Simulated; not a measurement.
# Y: what changed settings do, part 2 of 2

Aim: change settings of a sound input for Y at random, sound and unsound, see how each run ends, and step back from each failure until it runs.

DFT PBE, scalar-relativistic, plane waves, PAW for the reference; the trials change it, as their inputs show.

These settings were drawn at random to show what each does; none of the numbers is a converged property of the crystal.

The input of step 2, to which the differences refer:

```yaml
crystal:
  lattice:
    - [3.6514992371, 0.0, 0.0]
    - [-1.8257496185, 3.1622911012, 0.0]
    - [0.0, 0.0, 5.7474]
  atoms:
    - { symbol: "Y", position: [0.3333333333, 0.6666666667, 0.25] }
    - { symbol: "Y", position: [0.6666666667, 0.3333333333, 0.75] }
basis:
  ecutwfc: 420
kpoints:
  mp_grid: { grid: [6, 6, 4] }
hamiltonian:
  xc: pbe
scf:
  occupations: { method: gaussian, width: 0.1 }
output:
  forces: true
  stress: true
  eigenvalues: true
```

### 4 Trial 1, with the mixing set back

input.yaml reads:

```yaml
crystal:
  lattice:
    - [3.6514992371, 0.0, 0.0]
    - [-1.8257496185, 3.1622911012, 0.0]
    - [0.0, 0.0, 5.7474]
  atoms:
    - { symbol: "Y", position: [0.3333333333, 0.6666666667, 0.25] }
    - { symbol: "Y", position: [0.6666666667, 0.3333333333, 0.75] }
basis:
  ecutwfc: "11 Ha"
kpoints:
  mp_grid: { grid: [3, 3, 1] }
hamiltonian:
  xc: pbe
  hubbard:
    sites: [{ species: "Y", l: d, u_eff: 0.57 }]
    projectors: ortho-atomic
scf:
  occupations: { method: gaussian, width: 0.1 }
  max_iter: 72
output:
  forces: true
  stress: true
  eigenvalues: true
magnetization:
  spin_polarized: true
  initial_magnetization: 6.0
```

The run is started by

```console
$ dft run input.yaml --threads 1 --pin off --max-ram 1331MiB --backend cpu --events-out ev --progress --plain --runs-dir out
```

Output:

```text
Warning: basis.ecutwfc = 299.325248705868 eV is below the records' recommended 420 eV, and the density's cutoff is lower with it unless basis.ecutrho_ratio is high enough to keep the records' density cutoff: compare with a run at a higher cutoff
Warning: where an SCF of this run starts from atoms to list the orders of its open shells, Y (sites 0, 1, from 0) starts with 1.00 μB on its 4d shell, in the place of the 3.00 μB that the deck gives it: its open shells can hold no more by Hund's first rule. To start from spheres of the given moment, type scf.initial_density.shell_occupations: []
Warning: RAYON_NUM_THREADS=1 ignored (pool sized by the plan → 1); use --threads N
Engine: dft, x86_64-unknown-linux-gnu
Pseudopotentials: kind: paw
Pseudopotential: Y, paw, valence charge 11, recommended cutoff 420 eV (normal), Y.paw
Functional definition: PBE
  parameter kappa = 0.804
  parameter beta = 0.06672455060314922
  exchange = pbe_x(kappa = kappa, mu = beta*pi^2/3)
  correlation = pbe_c(beta = beta)
Crystal: 2 atoms, lattice volume = 66.366 Å³
Basis set: ecut = 299.325248705868 eV, 773 PW (Γ), exchange–correlation on 48×48×72 points (8 copies of the dense FFT grid, shifted against one another)
Bands: 18, of which v1, the nominal top of the filled ones, is band 11 counted from 1 (10 counted from 0)
Symmetry: 24 space group operations
Space group: P63/mmc (ITA 194), of the structure as read, at distance tolerance 4.0e-5 Å
Magnetic group: BNS 194.263 (UNI 1493), of the structure as read, at distance tolerance 4.0e-5 Å
k-points: 3 of 9
Non-local potential: Y, projectors of the file, l = 0: 3, l = 1: 2, l = 2: 2, l = 3: 1
PAW form: soft (Blöchl's): semilocal exchange-correlation on the pseudo side does not see the compensation charge
PAW one-centre angular grid: Y, 590 points (default); XC on 64 Gauss nodes
Initial density: superposition of atomic densities (chi_scale 0.1, normalization cell)
Starting moments: Σ|m| = 6 μB on 2 of 2 sites
Initial wavefunctions: pseudopotential atomic-orbital guess
Functional: x = pbe(κ = 0.804, μ = 0.2195149727645171), c = pbe(β = 0.06672455060314922)
iter 1 solved again at ethr=5.08e-4 eV; its pass at ethr=3.10e-3 eV (dr2=1.12e-1 eV) is discarded
SCF iter   1: F=—  HF=-7690.271890 eV  |F-HF|=—  |Δ(HF+E_count)|=         —  Δρ=7.34e-2 (↑7.14e-2 ↓7.34e-2)  dr2=1.13e-1  dr2_m=3.15e0  M=6.000 μB ∫|m|=6.000 μB  β_m=1.00  ethr=5.08e-4  ⟨swp⟩=1.0  Hψ=586  notcnv=0
preconditioner: auto → Kerker (q_TF=auto, 2.270 Å⁻¹)  [metal: Δε(μ)=0.110 eV  Ē_g=3.476 eV  σ=0.100 eV  W_gap=0.44  n_scr=22 (ndim 8)  ℏωp=11.2 eV  f_vac=0.000  D(μ)=6.54/eV (n_scr^D=96)]
spin=Collinear: Kerker preconditioning applied to the charge; magnetization (m = ρ↑ − ρ↓) channel mixes plain (no charge-response kernel on spin).
SCF iter   2: F=—  HF=-7695.652509 eV  |F-HF|=—  |Δ(HF+E_count)|=         —  Δρ=3.10e-2 (↑3.10e-2 ↓2.73e-2)  dr2=2.21e-1  dr2_m=4.84e-1  M=2.667 μB ∫|m|=2.667 μB  β_m=0.30  ethr=5.08e-4  ⟨swp⟩=3.2  Hψ=301  notcnv=0  defer=2
Mixer restart at iter 2: flushing history
preconditioner: auto → Resta (q_TF=auto, 2.270 Å⁻¹)  ε∞=8.0  [insulator: Δε(μ)=0.144 eV  Ē_g=4.211 eV  σ=0.100 eV  W_gap=0.63  n_scr=22 (ndim 8)  ℏωp=11.2 eV  f_vac=0.000  D(μ)=3.76/eV (n_scr^D=34)  ε∞_Penn≈8.0]
spin=Collinear: Resta preconditioning applied to the charge; magnetization (m = ρ↑ − ρ↓) channel mixes plain (no charge-response kernel on spin).
SCF iter   3: F=—  HF=-7695.640565 eV  |F-HF|=—  |Δ(HF+E_count)|=   1.19e-2  Δρ=2.17e-2 (↑2.17e-2 ↓1.91e-2)  dr2=1.23e-1  dr2_m=2.34e-1  M=2.665 μB ∫|m|=2.665 μB  β_m=0.30  ethr=5.08e-4  ⟨swp⟩=1.8  Hψ=148  notcnv=0  defer=2
SCF iter   4: F=—  HF=-7695.883616 eV  |F-HF|=—  |Δ(HF+E_count)|=   2.43e-1  Δρ=1.69e-2 (↑1.66e-2 ↓1.69e-2)  dr2=2.43e-2  dr2_m=1.66e-1  M=2.260 μB ∫|m|=2.260 μB  β_m=0.30  ethr=5.08e-4  ⟨swp⟩=2.7  Hψ=213  notcnv=0  defer=9
SCF iter   5: F=—  HF=-7696.108622 eV  |F-HF|=—  |Δ(HF+E_count)|=   2.25e-1  Δρ=1.52e-2 (↑1.44e-2 ↓1.52e-2)  dr2=7.92e-3  dr2_m=1.31e-1  M=1.848 μB ∫|m|=1.848 μB  β_m=0.30  ethr=1.11e-4  ⟨swp⟩=2.5  Hψ=184  notcnv=0  defer=9
SCF iter   6: F=—  HF=-7696.267849 eV  |F-HF|=—  |Δ(HF+E_count)|=   1.59e-1  Δρ=1.08e-2 (↑1.08e-2 ↓1.08e-2)  dr2=4.89e-4  dr2_m=7.07e-2  M=1.778 μB ∫|m|=1.778 μB  β_m=0.30  ethr=3.60e-5  ⟨swp⟩=2.0  Hψ=153  notcnv=0  defer=9
SCF iter   7: F=—  HF=-7696.354697 eV  |F-HF|=—  |Δ(HF+E_count)|=   8.68e-2  Δρ=7.59e-3 (↑7.59e-3 ↓7.55e-3)  dr2=1.18e-4  dr2_m=3.48e-2  M=1.774 μB ∫|m|=1.774 μB  β_m=0.30  ethr=2.22e-6  ⟨swp⟩=2.3  Hψ=165  notcnv=0  defer=9
SCF iter   8: F=—  HF=-7696.399819 eV  |F-HF|=—  |Δ(HF+E_count)|=   4.51e-2  Δρ=5.54e-3 (↑5.53e-3 ↓5.54e-3)  dr2=6.68e-5  dr2_m=1.86e-2  M=1.740 μB ∫|m|=1.740 μB  β_m=0.30  ethr=5.35e-7  ⟨swp⟩=2.2  Hψ=169  notcnv=0  defer=9
[... 2 lines left out ...]
spin-set hold released at iteration 9 (site moments contracting): the magnetisation degrees of freedom join the quasi-Newton model from the next iteration; the mixer history was flushed
[... 35 lines left out ...]
iteration 43: the SCF's residuals had fallen too slowly under its mixing. It goes on by minimising its free energy, and can end on another state than longer mixing would; under `scf.algorithm: density_mixing` no SCF does so, but by `scf.convergence.dm_fallback`
[... 1 line left out ...]
SCF iter  45: F=—  HF=-7696.555203 eV  |F-HF|=—  |Δ(HF+E_count)|=   2.90e-3  Δρ=1.58e-4 (↑1.58e-4 ↓1.28e-4)  dr2=4.23e-5  dr2_m=4.45e-6  M=0.220 μB ∫|m|=0.245 μB  ethr=2.54e-9  ⟨swp⟩=4.0  Hψ=594  notcnv=0
SCF iter  46: F=—  HF=-7696.555281 eV  |F-HF|=—  |Δ(HF+E_count)|=   7.82e-5  Δρ=3.25e-5 (↑3.25e-5 ↓2.34e-5)  dr2=1.21e-6  dr2_m=2.83e-7  M=0.220 μB ∫|m|=0.239 μB  ethr=2.54e-9  ⟨swp⟩=3.2  Hψ=480  notcnv=0
SCF iter  47: F=—  HF=-7696.555286 eV  |F-HF|=—  |Δ(HF+E_count)|=   4.86e-6  Δρ=9.23e-6 (↑7.64e-6 ↓9.23e-6)  dr2=2.48e-7  dr2_m=3.99e-9  M=0.220 μB ∫|m|=0.238 μB  ethr=2.54e-9  ⟨swp⟩=2.7  Hψ=400  notcnv=0
SCF iter  48: F=—  HF=-7696.555286 eV  |F-HF|=—  |Δ(HF+E_count)|=   6.19e-8  Δρ=1.54e-6 (↑1.54e-6 ↓1.43e-6)  dr2=6.91e-9  dr2_m=2.76e-10  M=0.220 μB ∫|m|=0.238 μB  ethr=4.55e-10  ⟨swp⟩=2.2  Hψ=334  notcnv=0
SCF iter  49: F=—  HF=-7696.555286 eV  |F-HF|=—  |Δ(HF+E_count)|=  9.96e-10  Δρ=3.64e-7 (↑3.64e-7 ↓1.83e-7)  dr2=1.15e-10  dr2_m=2.54e-11  M=0.220 μB ∫|m|=0.238 μB  ethr=3.14e-11  ⟨swp⟩=1.3  Hψ=300  notcnv=0
SCF iter  50: F=-7696.555286 eV  HF=-7696.555286 eV  |F-HF|=1.82e-12  |Δ(HF+E_count)|=  3.87e-10  Δρ=6.19e-8 (↑6.19e-8 ↓6.03e-8)  dr2=4.53e-12  dr2_m=1.16e-12  M=0.220 μB ∫|m|=0.238 μB  ethr=1.00e-12  ⟨swp⟩=1.0  Hψ=286  notcnv=0
SCF iter  51: F=-7696.555286 eV  HF=-7696.555286 eV  |F-HF|=1.82e-12  |Δ(HF+E_count)|=    0.00e0  Δρ=6.18e-8 (↑6.18e-8 ↓6.03e-8)  dr2=4.53e-12  dr2_m=1.15e-12  M=0.220 μB ∫|m|=0.238 μB  ethr=1.00e-12  ⟨swp⟩=1.0  Hψ=285  notcnv=0
SCF 1 converged in 51 iterations: F = -7696.555286 eV  dr2 = 4.53e-12
Bands: 41, of which v1, the nominal top of the filled ones, is band 11 counted from 1 (10 counted from 0)
Initial density: read from a saved state, or passed on in memory by an earlier SCF of this step, an earlier step, the calling program or the single point that the run made first
iter 1 solved again at ethr=2.46e-7 eV; its pass at ethr=3.10e-3 eV (dr2=5.42e-5 eV) is discarded
SCF iter   1: F=—  HF=-7696.551897 eV  |F-HF|=—  |Δ(HF+E_count)|=         —  Δρ=2.99e-5  dr2=8.70e-7  ethr=2.46e-7  ⟨swp⟩=4.3  Hψ=901  notcnv=0
preconditioner: auto → Resta (q_TF=auto, 2.270 Å⁻¹)  ε∞=1.7  [insulator: Δε(μ)=0.555 eV  Ē_g=13.815 eV  σ=0.100 eV  W_gap=0.87  n_scr=22 (ndim 8)  ℏωp=11.2 eV  f_vac=0.000  D(μ)=5.16/eV (n_scr^D=54)  ε∞_Penn≈1.7]
SCF iter   2: F=-7696.551898 eV  HF=-7696.551898 eV  |F-HF|=6.40e-8  |Δ(HF+E_count)|=   7.82e-7  Δρ=2.10e-5  dr2=4.27e-7  ethr=3.95e-9  ⟨swp⟩=2.0  Hψ=154  notcnv=0
SCF 2 converged in 2 iterations: F = -7696.551898 eV  dr2 = 4.27e-7
WARN: the run takes no state from an SCF without moments, with the run's symmetry operations kept: a stop ended the reading of whole fillings in the bands of a close without moments. Whole fillings of corrected shells: none was tried
the search or the solves at the SCF's close seem to have found levels that the self-consistency loop had missed (the run counts 1). By its estimate they hold under 1e-12 electrons; where the run keeps them, the occupations were computed again with them
SCF converged after 51 iterations
Magnetization: 0.2199 μB (11.1100 up, 10.8900 down)
Absolute magnetization: 0.2382 μB (∫|ρ↑−ρ↓|, with the PAW one-centre terms)
Spin contamination: 0.0020 ħ² per cell (⟨S²⟩ above its minimum at these occupations)
Per-site moments (μB) at R_I (Å): [(0.054740418865766055, 1.4701811290767508), (0.05474041886576619, 1.4701811290767508)]
Free energy (F): -7696.555286 eV
Harris-Foulkes:  -7696.555286 eV  (|F-HF|=1.82e-12)
Internal energy: -7696.535182 eV  (E = F + TS)
E sigma→0 (E₀):  -7696.545234 eV
Entropy (-TS):   -0.020104 eV (-10.052 meV/atom)
Fermi energy:    9.058213 eV
--- Per-component energies (eV) ---
  E_band       = -245.155654
  E_kinetic    = 608.653436
  E_local      = -1237.335568  (includes V_loc(G=0)·N_el)
  E_nonlocal   = 100.108141
  E_hartree    = 392.876426
  E_xc         = -345.547132
  E_vxc        = -396.676269  (∫ρ·V_xc dr)
  E_hubbard    = 0.981973  (on-site DFT+U / exact-exchange correction)
  E_vhub       = 0.692222  (the Hubbard potential's part of the band-sum identity)
  E_paw        = -5650.596606  (= ΣΔE_a)
  E_vpaw       = -106.350517  (= ΣTr[D̂ρ^β])
  E_aug_tail   = -0.000014  (compensation charges beyond the density's cutoff)
  E_ewald      = -1565.675837
  E_smearing   = -0.020104  (= −TS)
  E_closure    = -0.000000  (closes the sum)
  Σ components = -7696.555286   (vs F -7696.555286, Δ=0.00e0)
--- Forces (eV/Å), atoms counted from 1 ---
  atom   1  Y     -0.00000000    -0.00000000     0.00000000
  atom   2  Y      0.00000000     0.00000000    -0.00000000
  max |Σ_I F_I| component: 4.63e-18 eV/Å
--- Stress (GPa, compression-positive) ---
       -0.756494       0.000000       0.000000
       -0.000000      -0.756494      -0.000000
        0.000000      -0.000000      -7.627599
  P = ⅓ Tr σ = -3.0469 GPa (-30.469 kbar)
--- Band table (eV; the first three rows and the last of 6) ---
  k-point 0 ↑: bands = ["-33.4128", "-33.3383", "-13.6933", "-13.2322", "-13.2322", "-13.1470", "-13.1470", "-13.1156", "4.5462", "7.5102", "9.9774", "11.1297", "11.1297", "11.3883", "11.7368", "11.7368", "12.1708", "12.1708"]
  k-point 1 ↑: bands = ["-33.3703", "-33.3308", "-13.5299", "-13.5064", "-13.4174", "-13.3190", "-13.2016", "-13.1879", "6.5141", "8.5564", "8.8476", "9.4521", "10.8908", "10.9499", "11.0925", "13.1353", "13.1824", "13.5354"]
  k-point 2 ↑: bands = ["-33.3383", "-33.3383", "-13.5301", "-13.4414", "-13.4414", "-13.3474", "-13.3474", "-13.3456", "8.6424", "8.7073", "8.7073", "8.8355", "10.4221", "10.4221", "11.6378", "13.9861", "13.9861", "14.3678"]
  k-point 2 ↓: bands = ["-33.3169", "-33.3169", "-13.5045", "-13.4185", "-13.4185", "-13.3223", "-13.3167", "-13.3167", "8.7348", "8.7348", "8.8162", "8.9975", "10.5339", "10.5339", "11.7206", "14.0019", "14.0019", "14.4398"]
Occupation matrices written to <dir>
Error: SIGTERM received: cancelled ahead of the end of the searches for a lower state and the checks behind the self-consistent cycle: the result that stood is reported, with what was made of it, and may lie above the state on which the run would have ended. Run again (if it sets checkpoint.write, name a new directory there), the deck makes the searches and checks
```

Run time: 18 s. Hardware: 1 thread of an x86-64 CPU, shared host.

The SCF converged, but the job hit its time limit in the analysis after it, so its record is incomplete and it isn't used below.

The trial was not followed further.

### 5 Summary of the trials

This closing draws on all 2 parts.

| trial | keys drawn | first outcome | set back | last run, energy against the reference (per atom) | its CPU time |
| --- | --- | --- | --- | --- | --- |
| 1 | the Hubbard term, the wavefunction cutoff, the k-points, the mixing, the spin settings | not converged | the mixing | n/a | 12 s |

The drawn input failed at first. Energies (at zero smearing) are compared only where functional, U, dispersion, potentials, charge, fields and number of atoms are the reference's. Settings here are deliberately varied, not converged.
